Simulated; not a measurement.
# LiF: further runs on a relaxed guess, part 3 of 4

This session takes a relaxed cell of LiF and sets out to compute bands, density of states and charges, tighten the relaxation, test it by its phonons and get its elastic tensor.

DFT PBE, scalar-relativistic, plane waves, PAW.

### 6 Force constants and dispersion

The input, input.yaml:

```yaml
crystal:
  lattice:
    - [0.0, 2.03397884, 2.03397884]
    - [2.03397884, 0.0, 2.03397884]
    - [2.03397884, 2.03397884, 0.0]
  atoms:
    - { symbol: Li, position: [0.0, 0.0, 0.0] }
    - { symbol: F, position: [0.5, 0.5, 0.5] }
basis:
  ecutwfc: 420
kpoints:
  mp_grid: { grid: [12, 12, 12] }
hamiltonian:
  xc: pbe
scf:
  occupations: { method: fixed }
output:
  eigenvalues: true
phonons:
  method: dfpt
  dielectric: true
  rigid_motions: translations
  eigenvectors: true
  qmesh: [4, 4, 4]
  temperatures: { t_max: 1000, t_step: 100 }
  qpath:
    path:
      - [[0.0, 0.0, 0.0], [0.5, 0.0, 0.5], [0.625, 0.25, 0.625]]
      - [[0.375, 0.375, 0.75], [0.0, 0.0, 0.0], [0.5, 0.5, 0.5], [0.5, 0.25, 0.75], [0.5, 0.0, 0.5]]
    npoints: 8
```

Launch:

```console
dft run input.yaml --threads 1 --pin off --max-ram 2560MiB --backend cpu --events-out ev --progress --plain --runs-dir out
```

Output:

```text
Warning: RAYON_NUM_THREADS=1 ignored (pool sized by the plan → 1); use --threads N
Engine: dft, aarch64-unknown-linux-gnu
Pseudopotentials: kind: paw
Pseudopotential: Li, paw, valence charge 3, recommended cutoff 420 eV (normal), Li.paw
Pseudopotential: F, paw, valence charge 7, recommended cutoff 420 eV (normal), F.paw
Functional definition: PBE
  parameter kappa = 0.804
  parameter beta = 0.06672455060314922
  exchange = pbe_x(kappa = kappa, mu = beta*pi^2/3)
  correlation = pbe_c(beta = beta)
Crystal: 2 atoms, lattice volume = 16.829 Å³
Basis set: ecut = 420 eV, 331 PW (Γ), exchange–correlation on 40×40×40 points (8 copies of the dense FFT grid, shifted against one another)
Bands: 9, of which v1, the nominal top of the filled ones, is band 5 counted from 1 (4 counted from 0)
Symmetry: 48 space group operations
k-points: 163 of 1728 (irreducible under 8 space group operations, time reversal used)
Non-local potential: Li, projectors of the file, l = 0: 3, l = 1: 2, l = 2: 1
Non-local potential: F, projectors of the file, l = 0: 2, l = 1: 2, l = 2: 1
PAW form: soft (Blöchl's): semilocal exchange-correlation on the pseudo side does not see the compensation charge
PAW one-centre angular grid: Li, 110 points (default); XC on 64 Gauss nodes
PAW one-centre angular grid: F, 110 points (default); XC on 64 Gauss nodes
Initial density: superposition of atomic densities (neutral atoms: chi_scale 0, normalization atom), corrected by the library's trained network
Initial wavefunctions: pseudopotential atomic-orbital guess
Functional: x = pbe(κ = 0.804, μ = 0.2195149727645171), c = pbe(β = 0.06672455060314922)
SCF iter   1: F=—  HF=-1016.170857 eV  |F-HF|=—  |Δ(HF+E_count)|=         —  Δρ=7.67e-4  dr2=4.61e-5  ethr=1.77e-3  ⟨swp⟩=3.9  Hψ=8350  notcnv=0  defer=256
preconditioner: auto → none  [insulator: Δε(μ)=8.822 eV  Ē_g=22.363 eV  n_scr=0 (ndim 8)  ℏωp=25.6 eV  f_vac=0.000  ε∞_Penn≈2.3]
SCF iter   2: F=—  HF=-1016.170766 eV  |F-HF|=—  |Δ(HF+E_count)|=   9.11e-5  Δρ=1.04e-3  dr2=1.10e-4  ethr=4.61e-7  ⟨swp⟩=2.0  Hψ=3636  notcnv=0  defer=322
SCF iter   3: F=—  HF=-1016.170752 eV  |F-HF|=—  |Δ(HF+E_count)|=   1.46e-5  Δρ=4.61e-4  dr2=2.09e-5  ethr=4.61e-7  ⟨swp⟩=2.4  Hψ=2028  notcnv=0  defer=116
SCF iter   4: F=—  HF=-1016.170772 eV  |F-HF|=—  |Δ(HF+E_count)|=   2.01e-5  Δρ=2.36e-4  dr2=5.93e-6  ethr=2.09e-7  ⟨swp⟩=2.0  Hψ=2433  notcnv=0  defer=283
SCF iter   5: F=—  HF=-1016.170770 eV  |F-HF|=—  |Δ(HF+E_count)|=   1.49e-6  Δρ=1.28e-4  dr2=1.82e-6  ethr=5.93e-8  ⟨swp⟩=1.0  Hψ=1467  notcnv=0
SCF iter   6: F=—  HF=-1016.170772 eV  |F-HF|=—  |Δ(HF+E_count)|=   1.48e-6  Δρ=5.26e-5  dr2=3.14e-7  ethr=1.82e-8  ⟨swp⟩=1.5  Hψ=1680  notcnv=0
SCF iter   7: F=—  HF=-1016.170770 eV  |F-HF|=—  |Δ(HF+E_count)|=   1.60e-6  Δρ=1.03e-5  dr2=1.21e-8  ethr=3.14e-9  ⟨swp⟩=2.3  Hψ=2035  notcnv=0
SCF iter   8: F=—  HF=-1016.170770 eV  |F-HF|=—  |Δ(HF+E_count)|=   3.64e-9  Δρ=1.45e-6  dr2=2.42e-10  ethr=1.21e-10  ⟨swp⟩=2.4  Hψ=2062  notcnv=0
SCF iter   9: F=-1016.170770 eV  HF=-1016.170770 eV  |F-HF|=3.41e-13  |Δ(HF+E_count)|=  7.30e-11  Δρ=8.62e-8  dr2=8.45e-13  ethr=1.00e-12  ⟨swp⟩=5.7  Hψ=6275  notcnv=0
SCF 1 converged in 9 iterations: F = -1016.170770 eV  dr2 = 8.45e-13
NSCF: frozen V_eff on 1 k-points
DFPT response loops at Γ: preconditioner auto → none (the input reference at scf.mixing.eps_inf says where Resta's filter doesn't serve); β = 0.50; Broyden in place of MSR1
NSCF: frozen V_eff on 72 k-points
NSCF: frozen V_eff on 1872 k-points
DFPT response loops at q = (0, 0, 0.25) (fractional): mixed as the last ones told, above
NSCF: frozen V_eff on 952 k-points
DFPT response loops at q = (0, 0, -0.5) (fractional): mixed as the last ones told, above
NSCF: frozen V_eff on 1020 k-points
DFPT response loops at q = (0, 0.25, 0.25) (fractional): mixed as the last ones told, above
NSCF: frozen V_eff on 3456 k-points
DFPT response loops at q = (0, 0.25, -0.5) (fractional): mixed as the last ones told, above
NSCF: frozen V_eff on 1872 k-points
DFPT response loops at q = (0, 0.25, -0.25) (fractional): mixed as the last ones told, above
NSCF: frozen V_eff on 560 k-points
DFPT response loops at q = (0, -0.5, -0.5) (fractional): mixed as the last ones told, above
NSCF: frozen V_eff on 1020 k-points
DFPT response loops at q = (0.25, -0.5, -0.25) (fractional): mixed as the last ones told, above
SCF converged after 9 iterations
Free energy (F): -1016.170770 eV
Harris-Foulkes:  -1016.170770 eV  (|F-HF|=3.41e-13)
Internal energy: -1016.170770 eV  (E = F + TS)
E sigma→0 (E₀):  -1016.170770 eV
Fermi energy:    0.763836 eV
--- Per-component energies (eV) ---
  E_band       = -119.805978
  E_kinetic    = 230.229535
  E_local      = -649.472001  (includes V_loc(G=0)·N_el)
  E_nonlocal   = 40.320626
  E_hartree    = 227.895261
  E_xc         = -91.736335
  E_vxc        = -117.663244  (∫ρ·V_xc dr)
  E_paw        = -221.752840  (= ΣΔE_a)
  E_vpaw       = -79.013630  (= ΣTr[D̂ρ^β])
  E_aug_tail   = 0.002240  (compensation charges beyond the density's cutoff)
  E_ewald      = -551.657257
  E_smearing   = -0.000000  (= −TS)
  E_closure    = -0.000000  (closes the sum)
  Σ components = -1016.170770   (vs F -1016.170770, Δ=0.00e0)
--- Band table (eV; the first three rows and the last of 163) ---
  k-point 0: bands = ["-40.1951", "-19.1246", "0.7638", "0.7638", "0.7638", "9.5943", "24.3295", "24.3295", "24.3295"]
  k-point 1: bands = ["-40.1917", "-19.0988", "0.5664", "0.7485", "0.7485", "9.8027", "22.2461", "23.3882", "23.3882"]
  k-point 2: bands = ["-40.1824", "-19.0273", "0.0641", "0.7074", "0.7074", "10.3159", "20.0531", "22.1650", "22.1650"]
  k-point 162: bands = ["-40.1297", "-18.4953", "-1.2176", "-1.2176", "-0.0024", "15.5935", "15.5935", "17.9291", "19.6297"]
--- Phonons (Γ-DFPT): 2 representative perturbations + reference, on 163 of 1728 k-points (Σ response iterations 7) ---
  k mesh reduced under 8 symmetry operations, with k and −k counted as one. Each operation leaves every solved perturbation unchanged. A smaller set is not considered because the run solves the response to a homogeneous field
  ASR residual: 5.579e-5 → 0.000e0 eV/Å²; symmetrization residual: 7.672e-8 eV/Å²
  ASR residual per site (eV/Å²): 5.58e-5 4.08e-5
  Γ frequencies (cm⁻¹): 0.00 0.00 0.00 265.88 265.88 265.88
  ε∞ (high-frequency dielectric tensor):
        2.049083    -0.000000    -0.000000
        0.000000     2.049083    -0.000000
        0.000000     0.000000     2.049083
  ε⁰ (static dielectric tensor: ions relaxed, cell fixed):
       11.092280    -0.000000    -0.000000
       -0.000000    11.092280    -0.000000
        0.000000     0.000000    11.092280
  ε⁰ − ε∞ (ionic part):
        9.043197    -0.000000     0.000000
       -0.000000     9.043197     0.000000
        0.000000     0.000000     9.043197
  softest optical mode at Γ: 265.88 cm⁻¹; the repairs (sum rule, projections) moved no ω² at Γ by more than (1.48 cm⁻¹)²
  Born effective charges Z* (e; rows j = field, columns β = displacement):
    site 0:
         1.05424    0.00000    0.00000
        -0.00000    1.05424    0.00000
         0.00000    0.00000    1.05424
    site 1:
        -1.05424   -0.00000    0.00000
         0.00000   -1.05424   -0.00000
         0.00000   -0.00000   -1.05424
  Z* charge neutrality: 1.722e-5 e pre-enforcement
  k-mesh period / interband length: 34.5 Å / 0.76 Å = 45.16 at k = (0.0000, 0.0000, -0.5000), direct gap 10.859 eV — 14 or more, which is no proof of convergence
  optical modes at Γ without the LO–TO term, one row a degenerate level:
      ω (cm⁻¹)  modes    IR ((D/Å)²/amu)
        265.88      3            15.1331
  optical modes at Γ + LO–TO along q̂ = [1.0000, 0.0000, 0.0000]:
      ω (cm⁻¹)  modes    IR ((D/Å)²/amu)
        265.88      2            10.0887
        618.61      1             5.0444
  optical modes at Γ + LO–TO along q̂ = [0.0000, 1.0000, 0.0000]:
      ω (cm⁻¹)  modes    IR ((D/Å)²/amu)
        265.88      2            10.0887
        618.61      1             5.0444
  optical modes at Γ + LO–TO along q̂ = [0.0000, 0.0000, 1.0000]:
      ω (cm⁻¹)  modes    IR ((D/Å)²/amu)
        265.88      2            10.0887
        618.61      1             5.0444
--- Phonons (arbitrary-q DFPT): 8 irreducible q on the 4×4×4 mesh ---
  q = [0.0000, 0.0000, 0.0000] (star 1, of the zone-centre solve; hermiticity 1.16e-7, symmetrization 1.04e-13): -0.00 -0.00 0.00 265.88 265.88 265.88
  q = [0.0000, 0.0000, 0.2500] (star 8, 2 solved perturbations on 936 of 1728 k-point pairs; hermiticity 1.01e-7, symmetrization 6.59e-10): 130.23 130.23 250.23 265.82 265.82 603.17
  q = [0.0000, 0.0000, -0.5000] (star 4, 2 solved perturbations on 476 of 1728 k-point pairs; hermiticity 2.48e-9, symmetrization 9.57e-10): 192.59 192.59 259.05 259.05 371.19 577.99
  q = [0.0000, 0.2500, 0.2500] (star 6, 4 solved perturbations in 1608 linear systems a pass and spin channel, the states on 510 of 1728 k-point pairs; hermiticity 1.14e-7, symmetrization 1.26e-13): 174.86 174.86 236.49 285.56 285.56 537.92
  q = [0.0000, 0.2500, -0.5000] (star 24, 4 solved perturbations in 5328 linear systems a pass and spin channel, the states on 1728 of 1728 k-point pairs; hermiticity 1.76e-7, symmetrization 1.78e-8): 217.66 252.56 284.05 313.03 339.12 484.32
  q = [0.0000, 0.2500, -0.2500] (star 12, 4 solved perturbations in 2892 linear systems a pass and spin channel, the states on 936 of 1728 k-point pairs; hermiticity 2.48e-7, symmetrization 4.35e-9): 183.62 258.17 265.01 304.72 324.91 522.68
  q = [0.0000, -0.5000, -0.5000] (star 3, 4 solved perturbations in 886 linear systems a pass and spin channel, the states on 280 of 1728 k-point pairs; hermiticity 2.22e-7, symmetrization 4.02e-9): 239.40 239.40 306.83 306.83 327.16 443.73
  q = [0.2500, -0.5000, -0.2500] (star 6, 4 solved perturbations in 1544 linear systems a pass and spin channel, the states on 510 of 1728 k-point pairs; hermiticity 2.32e-7, symmetrization 1.45e-8): 256.48 297.44 297.44 345.66 375.71 375.71
  sum rule: each row above includes the acoustic sum rule's correction from the zone centre's row sums; it moved no ω² by more than (1.48 cm⁻¹)²
  mesh force constants: q→R imaginary residual 1.37e-18; ASR residual 5.579e-5 → 0.000e0 eV/Å²; symmetrization residual 3.553e-15 eV/Å²
  interpolated dispersion: 51 rows × 6 modes
  density of states and harmonic sums: on the 28×28×28 q-mesh, interpolated from the force constants of a 4×4×4 supercell (with the dipole–dipole term)
  largest difference from the sums on the solved wave vectors: F 8.36e-3 eV, S 1.25e-5 and C_V 3.96e-6 eV/K
  zero-point energy: 0.113375 eV/cell   skipped modes (ω ≤ 0): 3   left out of the sums: 2.28e-5 of the cell's modes: C_V's classical limit lies that fraction below 3 k_B per atom; for a crystal, a wire or a layer, F and S can be off by more, and a phonons.interpolated_qmesh denser along its periods is the remedy for the sampling
```

Run time: 2.1 min. Hardware: 1 thread of Arm Neoverse V2, shared host; peak memory 0.85 GiB.

Frequencies at the path's corners, from the force constants of the 4×4×4 mesh (cm⁻¹):

```
point              frequencies
    X  239 239 307 307 327 444
    U  228 293 295 311 392 408
    K  228 293 295 311 392 408
    L  193 193 259 259 371 578
    W  256 297 297 346 376 376
```

Phonon density of states in bins of 20 cm⁻¹:

(bin centre (cm⁻¹), share of modes (%)): (10, 0.0), (30, 0.0), (50, 0.1), (70, 0.3), (90, 0.5), (110, 0.8), (130, 1.2), (150, 1.8), (170, 2.8), (190, 4.9), (210, 6.4), (230, 7.0), (250, 5.5), (270, 14.4), (290, 13.3), (310, 13.3), (330, 4.1), (350, 4.5), (370, 2.1), (390, 0.4), (410, 0.7), (430, 1.5), (450, 1.8), (470, 1.6), (490, 1.6), (510, 1.7), (530, 1.8), (550, 1.8), (570, 1.9), (590, 1.4), (610, 0.7)

phthermo.tsv, divided by the number of atoms:

| T (K) | F_vib (meV) | S (k_B) | C_V (k_B) |
| --- | --- | --- | --- |
| 0 | 56.7 | 0.00 | 0.00 |
| 100 | 55.9 | 0.36 | 0.91 |
| 200 | 48.3 | 1.40 | 2.04 |
| 300 | 32.2 | 2.32 | 2.49 |
| 400 | 8.8 | 3.07 | 2.69 |
| 500 | -20.4 | 3.69 | 2.80 |
| 600 | -54.4 | 4.20 | 2.86 |
| 700 | -92.6 | 4.64 | 2.89 |
| 800 | -134.3 | 5.03 | 2.92 |
| 900 | -179.2 | 5.38 | 2.93 |
| 1000 | -226.9 | 5.69 | 2.95 |

(Continued in part 4 of 4.)
